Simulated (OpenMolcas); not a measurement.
# CH4S (SMILES CS) at 5 levels

Aim: a comparison of 5 runs (CASSCF(10,10)/ANO-RCC-VDZP, CASSCF(2,2)/ANO-RCC-VDZP, CASSCF(4,4)/ANO-RCC-VDZP, CASSCF(6,6)/ANO-RCC-VDZP, CASSCF(8,8)/ANO-RCC-VDZP) of CH4S. 

The calculation is run with OpenMolcas 26.06.

**What is known from experiment.**

The best-established values are the rotational constants of the main isotopologue, CH₃³²SH, from a global fit to the torsional states vₜ = 0, 1 and 2: A = 3.4279249 ± 0.0000017, B = 0.4320294 ± 0.0000032 and C = 0.4132203 ± 0.0000021 cm⁻¹ [1]. The work includes millimetre and submillimetre spectra of the gas, taken at room temperature and 20–40 µbar [1]. The constants belong to the rho-axis system, so calculated principal-axis values of A and B must be transformed before comparison; C is unaffected by that rotation.

The same fit gives the threefold term of the methyl torsional barrier as V₃ = 441.69136 ± 0.00024 cm⁻¹, and an earlier fit printed beside it is lower by about 0.25 cm⁻¹ [1]. A compiled value is 443.029 ± 0.07 cm⁻¹ [2]. These differences exceed the fitting errors, perhaps because V₃ depends on the other terms in the torsional model.

Reference works give a first ionisation potential of 9.440 ± 0.005 eV [3], a proton affinity of 773.4 kJ/mol [6] and a total dipole moment of 1.52 D [7]. The standard enthalpy of formation of the gas is listed as −22.34 [4] and −22.3 kJ/mol [5], which agree within rounding. Relative to a static calculation, zero-point motion lowers the proton affinity by roughly 20 kJ/mol and normally leaves B and C slightly below their equilibrium values.

The compiled bond lengths are old microwave results: C–S 1.8170 ± 0.0002 Å and S–H 1.3298 ± 0.004 Å [9]. The narrow C–S uncertainty does not cover the difference between effective and equilibrium structures. The C–H length of 1.1045 ± 0.002 Å [9] is doubtful, being longer than is usual for a methyl C–H bond. Also doubtful for the free molecule is the methyl proton shift of 2.00 ppm [8], since such shifts are commonly tabulated for solutions.

Sources

[1] "Rotational spectroscopy of methyl mercaptan CH$_3$$^{32}$SH at millimeter and submillimeter wavelengths" (2019, arXiv:1908.07790)
[2] a printed reference work, on internal rotation barriers of small gas-phase molecules
[3] a printed reference work, on ionization potentials of molecular species
[4] a printed reference work, on thermodynamic data of sulfur compounds
[5] a printed reference work, on standard thermodynamic properties of carbon compounds
[6] a printed reference work, on gas-phase proton affinities of small molecules
[7] a printed reference work, on selected electric dipole moments of small molecules
[8] a printed reference work, on organic acidities, proton shifts and infrared bands
[9] a printed reference work, on bond lengths and angles of small carbon compounds

This is context; the session makes no direct comparison.

### 1 The system as given

CH4S: 6 atoms, total charge 0, spin state singlet. As SMILES, `CS`. The shape is that of a GFN2-xTB optimisation.

Bond lengths: C1–S2 1.821 Å, C1–H3 1.086 Å, C1–H4 1.085 Å, C1–H5 1.086 Å, S2–H6 1.331 Å. Angles: C1–S2–H6 96.2°, S2–C1–H3 109.7°, S2–C1–H4 106.4°, S2–C1–H5 109.7°, H3–C1–H4 110.0°, H3–C1–H5 111.0°, H4–C1–H5 110.0°.

### 2 The energy at CASSCF(10,10)/ANO-RCC-VDZP (DKH2, RICD fitting) (run 1)

Contents of struct.xyz:

```xyz
6

C     -0.147600    -0.292240    -0.383640
S      0.566370     0.045410     1.257020
H     -1.177690     0.050770    -0.412920
H     -0.111630    -1.368700    -0.517730
H      0.446400     0.196670    -1.149940
H      0.424140     1.368100     1.207200
```

Contents of step2.inp:

```
>>> EXPORT MOLCAS_PRINT=2
&GATEWAY
Coord
struct.xyz
Basis
ANO-RCC-VDZP
Group
NoSym
RICD
&SEWARD
&RASSCF
FileOrb
$CurrDir/step1.ScfOrb
Spin
1
Nactel
10 0 0
Inactive
8
Ras2
10
OrbListing
Nothing
OrbAppear
Compact
```

On the command line:

```console
export MOLCAS_MEM=1860
pymolcas step2.inp > step2.log
```

Standard output:

```text
--- Start Module: gateway ---
[...]
--- Stop Module: gateway /rc=_RC_ALL_IS_WELL_ ---
--- Start Module: seward ---
[...]
      Basis functions           52
--- Stop Module: seward /rc=_RC_ALL_IS_WELL_ ---
[...]
--- Start Module: rasscf ---
[...]
      Number of active orbitals                 10
[...]
      Spin quantum number                      0.0
[...]
      Active orbitals                           10
[...]
      Number of CSFs                         19404
[...]
      Number of root(s) required                 1
[...]
 ###    WARNING: Large orbital rotation.                                     ###
 ###############################################################################
      Molecular orbital  14 of symmetry 1 MO space 2  weight is    0.366233
[...]
 ###    WARNING: Large orbital rotation.                                     ###
 ###############################################################################
      Molecular orbital  15 of symmetry 1 MO space 2  weight is    0.235621
[...]
 ###    WARNING: Large orbital rotation.                                     ###
 ###############################################################################
      Molecular orbital  16 of symmetry 1 MO space 2  weight is    0.424043
[...]
 ###    WARNING: Large orbital rotation.                                     ###
 ###############################################################################
      Molecular orbital  17 of symmetry 1 MO space 2  weight is    0.384614
[...]
      Convergence after 47 iterations
[...]
      printout of CI-coefficients larger than  0.05 for root  1
      energy=    -438.941562
      conf/sym  1111111111     Coeff  Weight
             1  2222200000  -0.97169 0.94419
            29  2222002000   0.05101 0.00260
           116  2220200002   0.07668 0.00588
           230  ud22200ud0  -0.06314 0.00399
           246  0222200020   0.05377 0.00289
           262  22u2udd000   0.05946 0.00354
      Natural orbitals and occupation numbers for root  1
      sym 1:   1.982063   1.979282   1.975914   1.972814   1.975568   0.017611   0.027068   0.020019   0.019506   0.030155
      ************************************************************************************************************************
      *                                                    Final results                                                     *
[...]
::    RASSCF root number  1 Total energy:   -438.94156197
[...]
      Total electronic charge=   26.000000
      Total            charge=   -0.000000
[...]
      Dipole Moment (debye):
      Origin of the operator (angstrom)=    0.3315   -0.0376    0.7230
                   X= -6.5346E-01               Y=  4.4712E-01               Z= -1.3508E+00           Total=  1.5658E+00
      Quadrupole Moment (debye*angstrom):
[...]
--- Stop Module: rasscf /rc=_RC_ALL_IS_WELL_ ---
[...]
```

It took 15 s on 1 thread of Intel Xeon Platinum 8488C (Sapphire Rapids), shared host; peak memory 0.082 GiB.

### 3 The energy at CASSCF(2,2)/ANO-RCC-VDZP (DKH2, RICD fitting) (run 2)

struct.xyz is that of step 2.

Contents of step2.inp:

```
&GATEWAY
Coord=struct.xyz
Basis=ANO-RCC-VDZP
Group=NoSym
RICD
&SEWARD
&RASSCF
FileOrb=$CurrDir/step1.ScfOrb
Spin=1
Nactel=2 0 0
Inactive=12
Ras2=2
OrbListing=Nothing
OrbAppear=Compact
```

On the command line:

```console
export MOLCAS_MEM=1860
pymolcas step2.inp > step2.log
```

Standard output:

```text
--- Start Module: gateway ---
[...]
--- Stop Module: gateway /rc=_RC_ALL_IS_WELL_ ---
--- Start Module: seward ---
[...]
      Basis functions           52
--- Stop Module: seward /rc=_RC_ALL_IS_WELL_ ---
[...]
--- Start Module: rasscf ---
[...]
      Number of active orbitals                  2
[...]
      Spin quantum number                      0.0
[...]
      Active orbitals                            2
[...]
      Number of CSFs                             3
[...]
      Number of root(s) required                 1
[...]
      Convergence after 12 iterations
[...]
      printout of CI-coefficients larger than  0.05 for root  1
      energy=    -438.861026
      conf/sym  11     Coeff  Weight
             1  20   0.99502 0.99006
             3  02  -0.09969 0.00994
      Natural orbitals and occupation numbers for root  1
      sym 1:   1.980123   0.019877
      ************************************************************************************************************************
      *                                                    Final results                                                     *
[...]
::    RASSCF root number  1 Total energy:   -438.86102601
[...]
      Total electronic charge=   26.000000
      Total            charge=   -0.000000
[...]
      Dipole Moment (debye):
      Origin of the operator (angstrom)=    0.3315   -0.0376    0.7230
                   X= -7.0196E-01               Y=  4.9328E-01               Z= -1.4486E+00           Total=  1.6836E+00
      Quadrupole Moment (debye*angstrom):
[...]
--- Stop Module: rasscf /rc=_RC_ALL_IS_WELL_ ---
[...]
```

Wall time 3.6 s (1 thread of Intel Xeon Platinum 8488C (Sapphire Rapids), shared host); peak memory 0.082 GiB.

### 4 The energy at CASSCF(4,4)/ANO-RCC-VDZP (DKH2, RICD fitting) (run 3)

struct.xyz is that of step 3.

Contents of step2.input:

```
&gateway
coord=struct.xyz
basis=ANO-RCC-VDZP
group=NoSym
ricd
&seward
&rasscf
fileorb=$CurrDir/step1.ScfOrb
spin=1
nactel=4 0 0
inactive=11
ras2=4
orblisting=Nothing
orbappear=Compact
```

On the command line:

```console
export MOLCAS_MEM=1860
pymolcas step2.input > step2.log
```

Standard output:

```text
--- Start Module: gateway ---
[...]
--- Stop Module: gateway /rc=_RC_ALL_IS_WELL_ ---
--- Start Module: seward ---
[...]
      Basis functions           52
--- Stop Module: seward /rc=_RC_ALL_IS_WELL_ ---
[...]
--- Start Module: rasscf ---
[...]
      Number of active orbitals                  4
[...]
      Spin quantum number                      0.0
[...]
      Active orbitals                            4
[...]
      Number of CSFs                            20
[...]
      Number of root(s) required                 1
[...]
 ###    WARNING: Large orbital rotation.                                     ###
 ###############################################################################
      Molecular orbital  15 of symmetry 1 MO space 2  weight is    0.423255
[...]
      Convergence after 49 iterations
[...]
      printout of CI-coefficients larger than  0.05 for root  1
      energy=    -438.879320
      conf/sym  1111     Coeff  Weight
             1  2200   0.98930 0.97872
            12  0220  -0.08831 0.00780
            15  uudd  -0.08251 0.00681
      Natural orbitals and occupation numbers for root  1
      sym 1:   1.974263   1.982894   0.027839   0.015003
      ************************************************************************************************************************
      *                                                    Final results                                                     *
[...]
::    RASSCF root number  1 Total energy:   -438.87932010
[...]
      Total electronic charge=   26.000000
      Total            charge=   -0.000000
[...]
      Dipole Moment (debye):
      Origin of the operator (angstrom)=    0.3315   -0.0376    0.7230
                   X= -6.7374E-01               Y=  4.7100E-01               Z= -1.3908E+00           Total=  1.6155E+00
      Quadrupole Moment (debye*angstrom):
[...]
--- Stop Module: rasscf /rc=_RC_ALL_IS_WELL_ ---
[...]
```

Run time: 5.4 s. Hardware: 1 thread of Intel Xeon Platinum 8488C (Sapphire Rapids), shared host; peak memory 0.082 GiB.

Run 4 isn't shown in full; the table further down has it.

### 5 The energy at CASSCF(8,8)/ANO-RCC-VDZP (DKH2, RICD fitting) (run 5)

struct.xyz is that of step 4.

Contents of step2.inp:

```
* CH4S CASSCF
>>> EXPORT MOLCAS_PRINT=2

&GATEWAY
  Coord = struct.xyz
  Basis = ANO-RCC-VDZP
  Group = NoSym
  RICD

&SEWARD

&RASSCF
  FileOrb = $CurrDir/step1.ScfOrb
  Spin = 1
  Nactel = 8 0 0
  Inactive = 9
  Ras2 = 8
  OrbListing = Nothing
  OrbAppear = Compact
```

On the command line:

```console
export MOLCAS_MEM=1860
pymolcas step2.inp > step2.log
```

Standard output:

```text
--- Start Module: gateway ---
[...]
--- Stop Module: gateway /rc=_RC_ALL_IS_WELL_ ---
--- Start Module: seward ---
[...]
      Basis functions           52
--- Stop Module: seward /rc=_RC_ALL_IS_WELL_ ---
[...]
--- Start Module: rasscf ---
[...]
      Number of active orbitals                  8
[...]
      Spin quantum number                      0.0
[...]
      Active orbitals                            8
[...]
      Number of CSFs                          1764
[...]
      Number of root(s) required                 1
[...]
 ###    WARNING: Large orbital rotation.                                     ###
 ###############################################################################
      Molecular orbital  14 of symmetry 1 MO space 2  weight is    0.483360
[...]
 ###    WARNING: Large orbital rotation.                                     ###
 ###############################################################################
      Molecular orbital  15 of symmetry 1 MO space 2  weight is    0.460685
[...]
 ###    WARNING: Large orbital rotation.                                     ###
 ###############################################################################
      Molecular orbital  16 of symmetry 1 MO space 2  weight is    0.381126
[...]
 ###    WARNING: Large orbital rotation.                                     ###
 ###############################################################################
      Molecular orbital  17 of symmetry 1 MO space 2  weight is    0.376456
[...]
 ###    WARNING: Large orbital rotation.                                     ###
 ###############################################################################
      Molecular orbital  32 of symmetry 1 MO space 3  weight is    0.481631
[...]
      Convergence after 47 iterations
[...]
      printout of CI-coefficients larger than  0.05 for root  1
      energy=    -438.918872
      conf/sym  11111111     Coeff  Weight
             1  22220000  -0.97616 0.95288
            18  22202000   0.05095 0.00260
            20  22200200   0.06749 0.00455
            67  22020002   0.07010 0.00491
            75  2ud20u0d   0.05517 0.00304
            97  20220002   0.06160 0.00380
[...]
      Natural orbitals and occupation numbers for root  1
      sym 1:   1.981390   1.976836   1.971929   1.973950   0.017948   0.027291   0.018964   0.031692
      ************************************************************************************************************************
      *                                                    Final results                                                     *
[...]
::    RASSCF root number  1 Total energy:   -438.91887165
[...]
      Total electronic charge=   26.000000
      Total            charge=   -0.000000
[...]
      Dipole Moment (debye):
      Origin of the operator (angstrom)=    0.3315   -0.0376    0.7230
                   X= -6.4294E-01               Y=  4.5922E-01               Z= -1.3961E+00           Total=  1.6042E+00
      Quadrupole Moment (debye*angstrom):
[...]
--- Stop Module: rasscf /rc=_RC_ALL_IS_WELL_ ---
[...]
```

Run time: 6.6 s. Hardware: 1 thread of Intel Xeon Platinum 8488C (Sapphire Rapids), shared host; peak memory 0.082 GiB.

### 6 All runs side by side

```csv
run,level,inactive,energy (Eh),dipole moment (D) of the reference,wall time
1,"CASSCF(10,10)/ANO-RCC-VDZP (DKH2, RICD fitting)",8,-438.941562,1.57,15 s
2,"CASSCF(2,2)/ANO-RCC-VDZP (DKH2, RICD fitting)",12,-438.861026,1.68,3.6 s
3,"CASSCF(4,4)/ANO-RCC-VDZP (DKH2, RICD fitting)",11,-438.879320,1.62,5.4 s
4,"CASSCF(6,6)/ANO-RCC-VDZP (DKH2, RICD fitting)",10,-438.900976,1.61,4.5 s
5,"CASSCF(8,8)/ANO-RCC-VDZP (DKH2, RICD fitting)",9,-438.918872,1.60,6.6 s
```

### 7 What came out

```
                                                       quantity          value
                  run 5, CASSCF(8,8)/ANO-RCC-VDZP: total energy  -438.91887 Eh
run 5, CASSCF(8,8)/ANO-RCC-VDZP: dipole moment (CASSCF density)         1.60 D
```

**Reading.** The dipole moment runs from 1.57 D (CASSCF(10,10)/ANO-RCC-VDZP) to 1.68 D (CASSCF(2,2)/ANO-RCC-VDZP). All runs together took 35 s, the longest 15 s.
